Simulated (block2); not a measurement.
# DMRG/ANO-RCC-MB run of CH3F (fluoromethane)

What is the energy change on altering one bond length of CH3F (fluoromethane) at DMRG/ANO-RCC-MB? 

The results are computed with block2 0.5.4.

3 further runs of the same task are left out: 1 that didn't finish, 2 set aside as unsound or not needed.

**Experimental background.**

The species is fluoromethane, a symmetric top of C₃ᵥ symmetry, and most of the values are compiled ones from reference works. The compiled geometry has a C–F bond of 1.383 Å, a C–H bond of 1.100 Å and an H–C–H angle of 110.6° [6]; a rounded C–F length of 139 pm is also tabulated [10]. Hard X-ray diffraction on the fluid near and above its critical point gave a C–F distance of 1.416 ± 0.008 Å, independent of density [9]. This distance, called an equilibrium one in the source, comes from a Debye-equation fit with a separate displacement parameter [9]. It exceeds the compiled 1.383 Å by 0.033 Å, about four times its stated uncertainty, and is unusually long for this molecule, so it is a poor reference for the free-molecule geometry. The rotational constant B, perpendicular to the symmetry axis, is 25536.12 MHz [8]. An older microwave value of 0.851204 cm⁻¹ [7] is about 0.07% lower on conversion; the former is preferred because it matches the well-established ground-state constant.

The C–F stretch ν₃ of the isolated monomer lies at 1048.6 cm⁻¹ in the infrared [13]. An older compiled value puts the CH₃ deformation ν₂ at 1468 cm⁻¹ [14], but this figure is closer to the degenerate deformation ν₅, which lies slightly above ν₂, so the assignment is doubtful. The electric dipole moment is given as 6.19 × 10⁻³⁰ C m [1], 1.85 D [2] and 1.858 D [3], which agree to within 0.01 D. The mean static polarisability, from the dielectric constant, is 3.30 × 10⁻⁴⁰ C² m² J⁻¹ [1].

Photoelectron spectroscopy gives an adiabatic ionisation energy of 12.54 eV and a vertical one of 13.05 eV for the 2e orbital [4]; another compilation has 12.47 eV for the first ionisation energy [5]. The vertical value is the one to set beside a calculation at the fixed geometry of the neutral molecule. Core-level binding energies from X-ray photoelectron spectroscopy are 293.6 ± 0.2 eV for C 1s and 692.4 ± 0.2 eV for F 1s [11]. The proton affinity is 598.9 kJ/mol [12], and the C–F bond strength, for dissociation into CH₃ and F, is 460 kJ/mol [10]. Relative to a static calculation, anharmonicity lowers the C–F stretch by roughly 20–30 cm⁻¹, zero-point energy lowers the bond strength by roughly 25 kJ/mol, and the dielectric polarisability includes a positive vibrational part beyond the electronic one.

The compiled ¹H NMR shifts of the methyl protons are 4.26 ppm [18], 4.3 ppm [17] and 4.5 ppm [16], and the geminal ²J(H–H) coupling is −9.6 Hz [15]; these are suited only to coarse comparison.

Sources

[1] a printed reference work, on molecular polarisabilities and hyperpolarisabilities of small molecules
[2] a printed reference work, on gas-phase electric dipole moments of small molecules
[3] a printed reference work, on permittivity and dipole moments of gases
[4] a printed reference work, on ionization energies of small gas-phase molecules
[5] a printed reference work, on gas-phase proton affinities and ionisation energies
[6] a printed reference work, on calculated and experimental geometries of small molecules
[7] a printed reference work, on microwave rotational spectroscopy of symmetric top molecules
[8] a printed reference work, on rotational energy levels of symmetric rotor molecules
[9] "The structure of fluid trifluoromethane and methylfluoride" (2000, arXiv:cond-mat/0006157)
[10] a printed reference work, on naming, properties and preparation of alkyl halides
[11] a printed reference work, on core-level binding energies of small gas molecules
[12] a printed reference work, on gas-phase proton affinities of small molecules
[13] a printed reference work, on infrared predissociation spectroscopy of size-selected molecular clusters
[14] a printed reference work, on photoelectron spectra of fluoromethanes and halogenated ethane
[15] a printed reference work, on geminal proton coupling constants in NMR spectroscopy
[16] a printed reference work, on proton NMR chemical shifts of organic groups
[17] a printed reference work, on proton NMR shifts, units and azeotrope tables
[18] a printed reference work, on proton NMR chemical shifts and substituent effects

The runs below aren't set against these values.

### 1 Starting point

CH3F has 5 atoms, charge 0, and is taken as a singlet. As SMILES, `CF`. The coordinates come from a PBE0-D4/def2-TZVP relaxation.

Bond lengths: C1–F2 1.376 Å, C1–H3 1.092 Å, C1–H4 1.092 Å, C1–H5 1.092 Å. Angles: F2–C1–H3 109.1°, F2–C1–H4 109.1°, F2–C1–H5 109.1°, H3–C1–H4 109.9°, H3–C1–H5 109.9°, H4–C1–H5 109.9°.

### 2 A single-point energy at DMRG/ANO-RCC-MB

File run_dmrg.py:

```python
import numpy as np
from pyscf import cc, dft, gto, mcscf, mp, scf
from pyblock2._pyscf.ao2mo import integrals as itg
from pyblock2.driver.core import DMRGDriver, SymmetryTypes

geom = """
C     -0.050700     0.032900     0.007800
F      1.094100    -0.710500    -0.168600
H     -0.918700    -0.626900    -0.058000
H     -0.104800     0.796000    -0.772000
H     -0.019800     0.508500     0.990700
"""
mol = gto.M(
    atom=geom,
    basis="ano-rcc-mb",
    charge=0,
    verbose=4,
    max_memory=2000,
)
print("basis functions = %d" % (mol.nao))
mf = scf.RHF(mol)
mf.conv_tol = 1e-10
mf.max_cycle = 200
mf.kernel()
if not mf.converged:
    mf = mf.newton().run(mf.mo_coeff, mf.mo_occ)
print("reference energy = %.10f" % (mf.e_tot))
ref = mf
pt = mp.MP2(ref, frozen=2).run()
mycc = cc.CCSD(ref, frozen=2)
mycc.max_cycle = 150
mycc.kernel()
print("MP2 total energy = %.10f" % (pt.e_tot))
if mycc.converged:
    print("CCSD total energy = %.10f" % (mycc.e_tot))
    print(f"E(CCSD(T)) = {mycc.e_tot + mycc.ccsd_t():.10f}")
    print(f"T1 diagnostic = {mycc.get_t1_diagnostic():.4f}")
ks = dft.RKS(mol, xc="m06l").set(conv_tol=1e-9, verbose=3).run()
if ks.converged:
    print("E(M06-L) = %.8f" % (ks.e_tot))
ks = dft.RKS(mol, xc="revpbe").set(conv_tol=1e-9, verbose=3).run()
if ks.converged:
    print(f"E(revPBE) = {ks.e_tot:.8f}")
ks = dft.RKS(mol, xc="tpss").set(conv_tol=1e-9, verbose=3).run()
if ks.converged:
    print(f"E(TPSS) = {ks.e_tot:.8f}")
ncas, n_elec, spin, ecore, h1e, g2e, orb_sym = itg.get_rhf_integrals(mf, ncore=2, ncas=11, pg_symm=False, g2e_symm=1)
dmrg = DMRGDriver(scratch="./tmp", symm_type=SymmetryTypes.SU2, stack_mem=1500 << 20, n_threads=1)
idx = dmrg.orbital_reordering(h1e, g2e, method="fiedler")
print("orbital order:", idx.tolist())
h1e = h1e[np.ix_(idx, idx)]
g2e = g2e[np.ix_(idx, idx, idx, idx)]
orb_sym = np.array(orb_sym)[idx]
dmrg.initialize_system(n_sites=ncas, n_elec=n_elec, spin=spin, orb_sym=orb_sym)
mpo = dmrg.get_qc_mpo(h1e=h1e, g2e=g2e, ecore=ecore, iprint=0)
occs = np.array([1.7] * 7 + [0.3] * 4)[idx]
psi = dmrg.get_random_mps(tag="GS", bond_dim=50, nroots=1, occs=occs)
bond_dims = [50] * 4 + [75] * 3 + [100] * 4
noises = [0.0001] * 4 + [0.0001] * 3 + [1e-05] * 4 + [0]
thrds = [1e-09] * 11
e = dmrg.dmrg(mpo, psi, n_sweeps=17, tol=1e-06, bond_dims=bond_dims, noises=noises, thrds=thrds, iprint=1)
ms, dws, es = dmrg.get_dmrg_results()
print("discarded weight = %.3e" % (dws[-1]))
print("total energy = %.10f" % (e))
dm1 = dmrg.get_1pdm(psi)
print("natural occupations =", np.round(np.linalg.eigvalsh(dm1)[::-1], 5).tolist())
c_act = mf.mo_coeff[:, 2:13][:, idx]
dm_ao = c_act @ dm1 @ c_act.T + 2 * mf.mo_coeff[:, :2] @ mf.mo_coeff[:, :2].T
print("dipole moment (debye) =", np.round(scf.hf.dip_moment(mol, dm_ao, verbose=0), 4).tolist())
print("max block entropy = %.4f" % (max(dmrg.get_bipartite_entanglement(psi))))
ci = mcscf.CASCI(mf, 11, (7, 7))
ci.fix_spin_(ss=0)
ci.fcisolver.conv_tol = 1e-10
ci.fcisolver.max_cycle = 200
ci.kernel()
print("exact diagonalisation = %.10f" % (ci.e_tot))
```

The run is started by

```sh
python run_dmrg.py
```

Log:

```text
[INPUT] verbose = 4
[INPUT] num. atoms = 5
[INPUT] num. electrons = 18
[INPUT] charge = 0
[INPUT] spin (= nelec alpha-beta = 2S) = 0
[INPUT] symmetry False subgroup None
[INPUT] Mole.unit = angstrom
[INPUT] Symbol           X                Y                Z      unit          X                Y                Z       unit  Magmom
[INPUT]  1 C     -0.050700000000   0.032900000000   0.007800000000 AA   -0.095809114515   0.062171989498   0.014739863772 Bohr   0.0
[INPUT]  2 F      1.094100000000  -0.710500000000  -0.168600000000 AA    2.067549352887  -1.342650411503  -0.318607824602 Bohr   0.0
[INPUT]  3 H     -0.918700000000  -0.626900000000  -0.058000000000 AA   -1.736091390638  -1.184669307490  -0.109604115225 Bohr   0.0
[INPUT]  4 H     -0.104800000000   0.796000000000  -0.772000000000 AA   -0.198043297854   1.504221995154  -1.458868568164 Bohr   0.0
[INPUT]  5 H     -0.019800000000   0.508500000000   0.990700000000 AA   -0.037416577266   0.960925734341   1.872151671607 Bohr   0.0

nuclear repulsion = 37.4512500732958
number of shells = 7
number of NR pGTOs = 106
number of NR cGTOs = 13
basis = ano-rcc-mb
ecp = {}
CPU time:         0.71
basis functions = 13

******** <class 'pyscf.scf.hf.RHF'> ********
method = RHF
initial guess = minao
damping factor = 0
level_shift factor = 0
DIIS = <class 'pyscf.scf.diis.CDIIS'>
diis_start_cycle = 1
diis_space = 8
diis_damp = 0
SCF conv_tol = 1e-10
SCF conv_tol_grad = None
SCF max_cycles = 200
direct_scf = True
direct_scf_tol = 1e-13
chkfile to save SCF result = tmp3aewwqkq
max_memory 2000 MB (current use 115 MB)
Set gradient conv threshold to 1e-05
[... 18 lines left out ...]
converged SCF energy = -138.937007783098
reference energy = -138.9370077831
[... 22 lines left out ...]
Init t2, MP2 energy = -138.998435958968  E_corr(MP2) -0.0614281758699784
[... 10 lines left out ...]
CCSD converged
[... 1 line left out ...]
MP2 total energy = -138.9984359638
CCSD total energy = -139.0212141462
[... 12 lines left out ...]
converged SCF energy = -139.623659342293
[... 10 lines left out ...]
converged SCF energy = -139.611705408388
[... 10 lines left out ...]
converged SCF energy = -139.668903267563
[... 15 lines left out ...]
Sweep =    4 | Direction =  forward | Bond dimension =   75 | Noise =  1.00e-04 | Dav threshold =  1.00e-09
Time elapsed =      2.365 | E =    -139.0219972912 | DE = -2.08e-04 | DW = 1.40267e-05

Sweep =    5 | Direction = backward | Bond dimension =   75 | Noise =  1.00e-04 | Dav threshold =  1.00e-09
Time elapsed =      3.083 | E =    -139.0220504032 | DE = -5.31e-05 | DW = 2.03563e-05

Sweep =    6 | Direction =  forward | Bond dimension =   75 | Noise =  1.00e-04 | Dav threshold =  1.00e-09
Time elapsed =      3.791 | E =    -139.0220756430 | DE = -2.52e-05 | DW = 1.95467e-05

Sweep =    7 | Direction = backward | Bond dimension =  100 | Noise =  1.00e-05 | Dav threshold =  1.00e-09
Time elapsed =      4.687 | E =    -139.0220900033 | DE = -1.44e-05 | DW = 4.36387e-06

Sweep =    8 | Direction =  forward | Bond dimension =  100 | Noise =  1.00e-05 | Dav threshold =  1.00e-09
Time elapsed =      5.769 | E =    -139.0221164244 | DE = -2.64e-05 | DW = 5.76361e-06

Sweep =    9 | Direction = backward | Bond dimension =  100 | Noise =  1.00e-05 | Dav threshold =  1.00e-09
Time elapsed =      6.796 | E =    -139.0221170821 | DE = -6.58e-07 | DW = 6.22937e-06

Sweep =   10 | Direction =  forward | Bond dimension =  100 | Noise =  1.00e-05 | Dav threshold =  1.00e-09
Time elapsed =      7.892 | E =    -139.0221169213 | DE = 1.61e-07 | DW = 5.73491e-06

Sweep =   11 | Direction = backward | Bond dimension =  100 | Noise =  0.00e+00 | Dav threshold =  1.00e-07
Time elapsed =      8.722 | E =    -139.0221172302 | DE = -3.09e-07 | DW = 5.54739e-06

discarded weight = 5.547e-06
total energy = -139.0221172302
natural occupations = [1.99944, 1.99793, 1.99793, 1.98465, 1.97626, 1.97625, 1.96835, 0.03301, 0.02304, 0.02304, 0.02011]
dipole moment (debye) = [-1.4551, 0.945, 0.2242]
max block entropy = 0.2357

******** <class 'pyscf.mcscf.casci.CASCI'> ********
CAS (7e+7e, 11o), ncore = 2, nvir = 0
natorb = False
canonicalization = True
sorting_mo_energy = False
max_memory 2000 MB (current use 262 MB)
******** <class 'pyscf.fci.addons.SpinPenaltyFCISolver'> ********
max. cycles = 200
conv_tol = 1e-10
davidson only = True
linear dependence = 1e-12
level shift = 0.001
max iter space = 12
max_memory 2000 MB
nroots = 1
pspace_size = 400
spin = None
Density matrix diagonal elements [1.99576909 1.98546385 1.98915503 1.98915506 1.97090598 1.9848575
 1.98485142 0.0319601  0.02147883 0.02320464 0.0231985 ]
CASCI converged
CASCI E = -139.022124387127  E(CI) = -54.1695551320807  S^2 = 0.0000000
exact diagonalisation = -139.0221243871
```

Wall time 16 s (1 thread of Arm Neoverse V1, shared host); peak memory 0.24 GiB.

### 3 The distorted shape: a single-point energy at DMRG/ANO-RCC-MB

File run_dmrg.py:

```python
import numpy as np
from pyscf import cc, dft, gto, mcscf, mp, scf
from pyblock2._pyscf.ao2mo import integrals as itg
from pyblock2.driver.core import DMRGDriver, SymmetryTypes

geom = """
C     -0.034471    -0.196017     0.241726
F      1.110329    -0.939417     0.065326
H     -0.902471    -0.855817     0.175926
H     -0.104800     0.796000    -0.772000
H     -0.003571     0.279583     1.224626
"""
mol = gto.M(
    atom=geom,
    basis="ano-rcc-mb",
    spin=0,
    verbose=3,
)
print("nao                            = %d" % (mol.nao))
mf = scf.RHF(mol)
mf.conv_tol = 1e-10
mf.max_cycle = 200
mf.kernel()
if not mf.converged:
    mf = mf.newton().run(mf.mo_coeff, mf.mo_occ)
print(f"E(HF)                          = {mf.e_tot:.10f}")
ref = mf
pt = mp.MP2(ref, frozen=2).run()
mycc = cc.CCSD(ref, frozen=2)
mycc.max_cycle = 150
mycc.kernel()
print("MP2 total energy               = %.10f" % (pt.e_tot))
if mycc.converged:
    print("CCSD total energy              = %.10f" % (mycc.e_tot))
    print(f"CCSD(T) total energy           = {mycc.e_tot + mycc.ccsd_t():.10f}")
    print("T1                             = %.4f" % (mycc.get_t1_diagnostic()))
ks = dft.RKS(mol, xc="m06l").set(conv_tol=1e-9, verbose=3).run()
if ks.converged:
    print("E(M06-L)                       = %.8f" % (ks.e_tot))
ks = dft.RKS(mol, xc="revpbe").set(conv_tol=1e-9, verbose=3).run()
if ks.converged:
    print("E(revPBE)                      = %.8f" % (ks.e_tot))
ks = dft.RKS(mol, xc="tpss").set(conv_tol=1e-9, verbose=3).run()
if ks.converged:
    print("E(TPSS)                        = %.8f" % (ks.e_tot))
occ_no, mo = mcscf.addons.make_natural_orbitals(mp.MP2(mf, frozen=2).run())
mf.mo_coeff = mo
ncas, n_elec, spin, ecore, h1e, g2e, orb_sym = itg.get_rhf_integrals(mf, ncore=2, ncas=11, pg_symm=False, g2e_symm=1)
dmrg = DMRGDriver(scratch="./tmp", symm_type=SymmetryTypes.SU2, stack_mem=1500 << 20, n_threads=1)
idx = dmrg.orbital_reordering(h1e, g2e, method="fiedler")
print("orbital order:", idx.tolist())
h1e = h1e[np.ix_(idx, idx)]
g2e = g2e[np.ix_(idx, idx, idx, idx)]
orb_sym = np.array(orb_sym)[idx]
dmrg.initialize_system(n_sites=ncas, n_elec=n_elec, spin=spin, orb_sym=orb_sym)
mpo = dmrg.get_qc_mpo(h1e=h1e, g2e=g2e, ecore=ecore, iprint=1)
occs = np.array([1.9] * 7 + [0.1] * 4)[idx]
psi = dmrg.get_random_mps(tag="GS", bond_dim=12, nroots=1, occs=occs)
bond_dims = [12] * 2 + [25] * 3 + [50] * 3 + [100] * 4
noises = [0.001] * 2 + [0.0001] * 3 + [0.0001] * 3 + [1e-05] * 4 + [0]
thrds = [1e-07] * 12
e = dmrg.dmrg(mpo, psi, n_sweeps=18, tol=1e-06, bond_dims=bond_dims, noises=noises, thrds=thrds, iprint=1)
ms, dws, es = dmrg.get_dmrg_results()
print("DW                             = %.3e" % (dws[-1]))
print(f"total energy                   = {e:.10f}")
dm1 = dmrg.get_1pdm(psi)
print("occupation numbers             =", np.round(np.linalg.eigvalsh(dm1)[::-1], 5).tolist())
c_act = mf.mo_coeff[:, 2:13][:, idx]
dm_ao = c_act @ dm1 @ c_act.T + 2 * mf.mo_coeff[:, :2] @ mf.mo_coeff[:, :2].T
print("dipole / D                     =", np.round(scf.hf.dip_moment(mol, dm_ao, verbose=0), 4).tolist())
print("max block entropy              = %.4f" % (max(dmrg.get_bipartite_entanglement(psi))))
ci = mcscf.CASCI(mf, 11, (7, 7))
ci.fix_spin_(ss=0)
ci.fcisolver.conv_tol = 1e-10
ci.fcisolver.max_cycle = 200
ci.kernel()
print("E(FCI)                         = %.10f" % (ci.e_tot))
```

The run is started by

```sh
python run_dmrg.py
```

Log:

```text
nao                            = 13
converged SCF energy = -138.906185762631
E(HF)                          = -138.9061857626
E(RMP2) = -138.976858240668  E_corr = -0.070672478037604
E(SCS-RMP2) = -138.985804492142  E_corr = -0.0796187295114347
E(CCSD) = -139.0048208522861  E_corr = -0.09863508965533842
MP2 total energy               = -138.9768582407
CCSD total energy              = -139.0048208523
CCSD(T) correction = -0.00101981097904858
CCSD(T) total energy           = -139.0058406633
T1                             = 0.0066
converged SCF energy = -139.601757166003
E(M06-L)                       = -139.60175717
converged SCF energy = -139.594620095464
E(revPBE)                      = -139.59462010
converged SCF energy = -139.6503526748
E(TPSS)                        = -139.65035267
E(RMP2) = -138.976858240668  E_corr = -0.070672478037604
E(SCS-RMP2) = -138.985804492142  E_corr = -0.0796187295114347
orbital order: [4, 10, 9, 7, 6, 3, 8, 5, 0, 2, 1]
integral symmetrize error =  0.0
integral cutoff error =  0.0
mpo terms =       8808

Build MPO | Nsites =    11 | Nterms =       8808 | Algorithm = FastBIP | Cutoff = 1.00e-20
 Site =     0 /    11 .. Mmpo =    14 DW = 0.00e+00 NNZ =       14 SPT = 0.0000 Tmvc = 0.001 T = 0.002
 Site =     1 /    11 .. Mmpo =    44 DW = 0.00e+00 NNZ =      197 SPT = 0.6802 Tmvc = 0.001 T = 0.003
 Site =     2 /    11 .. Mmpo =    66 DW = 0.00e+00 NNZ =      389 SPT = 0.8660 Tmvc = 0.001 T = 0.003
 Site =     3 /    11 .. Mmpo =    96 DW = 0.00e+00 NNZ =      650 SPT = 0.8974 Tmvc = 0.001 T = 0.003
 Site =     4 /    11 .. Mmpo =   134 DW = 0.00e+00 NNZ =      925 SPT = 0.9281 Tmvc = 0.001 T = 0.004
 Site =     5 /    11 .. Mmpo =   134 DW = 0.00e+00 NNZ =     4047 SPT = 0.7746 Tmvc = 0.001 T = 0.006
 Site =     6 /    11 .. Mmpo =    96 DW = 0.00e+00 NNZ =      925 SPT = 0.9281 Tmvc = 0.000 T = 0.002
 Site =     7 /    11 .. Mmpo =    66 DW = 0.00e+00 NNZ =      650 SPT = 0.8974 Tmvc = 0.000 T = 0.002
 Site =     8 /    11 .. Mmpo =    44 DW = 0.00e+00 NNZ =      387 SPT = 0.8667 Tmvc = 0.000 T = 0.001
 Site =     9 /    11 .. Mmpo =    14 DW = 0.00e+00 NNZ =      197 SPT = 0.6802 Tmvc = 0.000 T = 0.001
 Site =    10 /    11 .. Mmpo =     1 DW = 0.00e+00 NNZ =       14 SPT = 0.0000 Tmvc = 0.000 T = 0.000
Ttotal =      0.026 Tmvc-total = 0.006 MPO bond dimension =   134 MaxDW = 0.00e+00
NNZ =         8395 SIZE =        63424 SPT = 0.8676

Rank =     0 Ttotal =      0.027 MPO method = FastBipartite bond dimension =     134 NNZ =         8395 SIZE =        63424 SPT = 0.8676

Sweep =    0 | Direction =  forward | Bond dimension =   12 | Noise =  1.00e-03 | Dav threshold =  1.00e-07
Time elapsed =      0.079 | E =    -138.9845139330 | DW = 1.17562e-05

Sweep =    1 | Direction = backward | Bond dimension =   12 | Noise =  1.00e-03 | Dav threshold =  1.00e-07
Time elapsed =      0.194 | E =    -138.9927823941 | DE = -8.27e-03 | DW = 3.46108e-04

Sweep =    2 | Direction =  forward | Bond dimension =   25 | Noise =  1.00e-04 | Dav threshold =  1.00e-07
Time elapsed =      0.368 | E =    -139.0045902550 | DE = -1.18e-02 | DW = 3.02927e-05

Sweep =    3 | Direction = backward | Bond dimension =   25 | Noise =  1.00e-04 | Dav threshold =  1.00e-07
Time elapsed =      0.563 | E =    -139.0052796622 | DE = -6.89e-04 | DW = 6.02047e-05

Sweep =    4 | Direction =  forward | Bond dimension =   25 | Noise =  1.00e-04 | Dav threshold =  1.00e-07
Time elapsed =      0.759 | E =    -139.0054086989 | DE = -1.29e-04 | DW = 7.64759e-05

Sweep =    5 | Direction = backward | Bond dimension =   50 | Noise =  1.00e-04 | Dav threshold =  1.00e-07
Time elapsed =      1.042 | E =    -139.0057609246 | DE = -3.52e-04 | DW = 7.66001e-06

Sweep =    6 | Direction =  forward | Bond dimension =   50 | Noise =  1.00e-04 | Dav threshold =  1.00e-07
Time elapsed =      1.444 | E =    -139.0059928016 | DE = -2.32e-04 | DW = 1.19015e-05

Sweep =    7 | Direction = backward | Bond dimension =   50 | Noise =  1.00e-04 | Dav threshold =  1.00e-07
Time elapsed =      1.827 | E =    -139.0060926347 | DE = -9.98e-05 | DW = 1.36838e-05

Sweep =    8 | Direction =  forward | Bond dimension =  100 | Noise =  1.00e-05 | Dav threshold =  1.00e-07
Time elapsed =      2.522 | E =    -139.0061831208 | DE = -9.05e-05 | DW = 6.92476e-07

Sweep =    9 | Direction = backward | Bond dimension =  100 | Noise =  1.00e-05 | Dav threshold =  1.00e-07
Time elapsed =      3.390 | E =    -139.0061936118 | DE = -1.05e-05 | DW = 1.27469e-06

Sweep =   10 | Direction =  forward | Bond dimension =  100 | Noise =  1.00e-05 | Dav threshold =  1.00e-07
Time elapsed =      4.277 | E =    -139.0061994797 | DE = -5.87e-06 | DW = 1.57452e-06

Sweep =   11 | Direction = backward | Bond dimension =  100 | Noise =  1.00e-05 | Dav threshold =  1.00e-07
Time elapsed =      5.137 | E =    -139.0061999119 | DE = -4.32e-07 | DW = 1.47719e-06

Sweep =   12 | Direction =  forward | Bond dimension =  100 | Noise =  0.00e+00 | Dav threshold =  1.00e-07
Time elapsed =      5.955 | E =    -139.0062004851 | DE = -5.73e-07 | DW = 1.45303e-06

DW                             = 1.453e-06
total energy                   = -139.0062004851
occupation numbers             = [1.99941, 1.99794, 1.9966, 1.98319, 1.97572, 1.96834, 1.9407, 0.0607, 0.03314, 0.02317, 0.02108]
dipole / D                     = [-1.429, 0.9261, 0.2223]
max block entropy              = 0.2850
CASCI E = -139.006203367199  E(CI) = -53.4171781087903  S^2 = 0.0000000
E(FCI)                         = -139.0062033672
```

Run time: 13 s. Hardware: 1 thread of Arm Neoverse V1, shared host; peak memory 0.25 GiB.

### 4 Outcome

Level: DMRG/ANO-RCC-MB, 2 core orbitals frozen.

```
                                                                       quantity          value
                                           run 1, DMRG/ANO-RCC-MB: total energy  -139.02212 Eh
run 1, DMRG/ANO-RCC-MB: dipole moment (of the density that the program reports)         1.75 D
                         run 1, DMRG/ANO-RCC-MB: T1 diagnostic of the CCSD step          0.005
                                                  distorted shape: total energy  -139.00620 Eh
       distorted shape: dipole moment (of the density that the program reports)         1.72 D
                                distorted shape: T1 diagnostic of the CCSD step          0.007
              energy change with the C1–H4 bond stretched from 1.092 to 1.420 Å       0.433 eV
```

With the C1–H4 bond stretched from 1.092 to 1.420 Å the energy rises by 0.43 eV (10.0 kcal/mol). The first shape isn't relaxed at this level, so the change isn't measured from a minimum. The minimal basis adds a large error of its own. The basis (run 1, DMRG/ANO-RCC-MB) was made for a relativistic Hamiltonian, but the run is non-relativistic. The basis (distorted shape) was made for a relativistic Hamiltonian, but the run is non-relativistic.
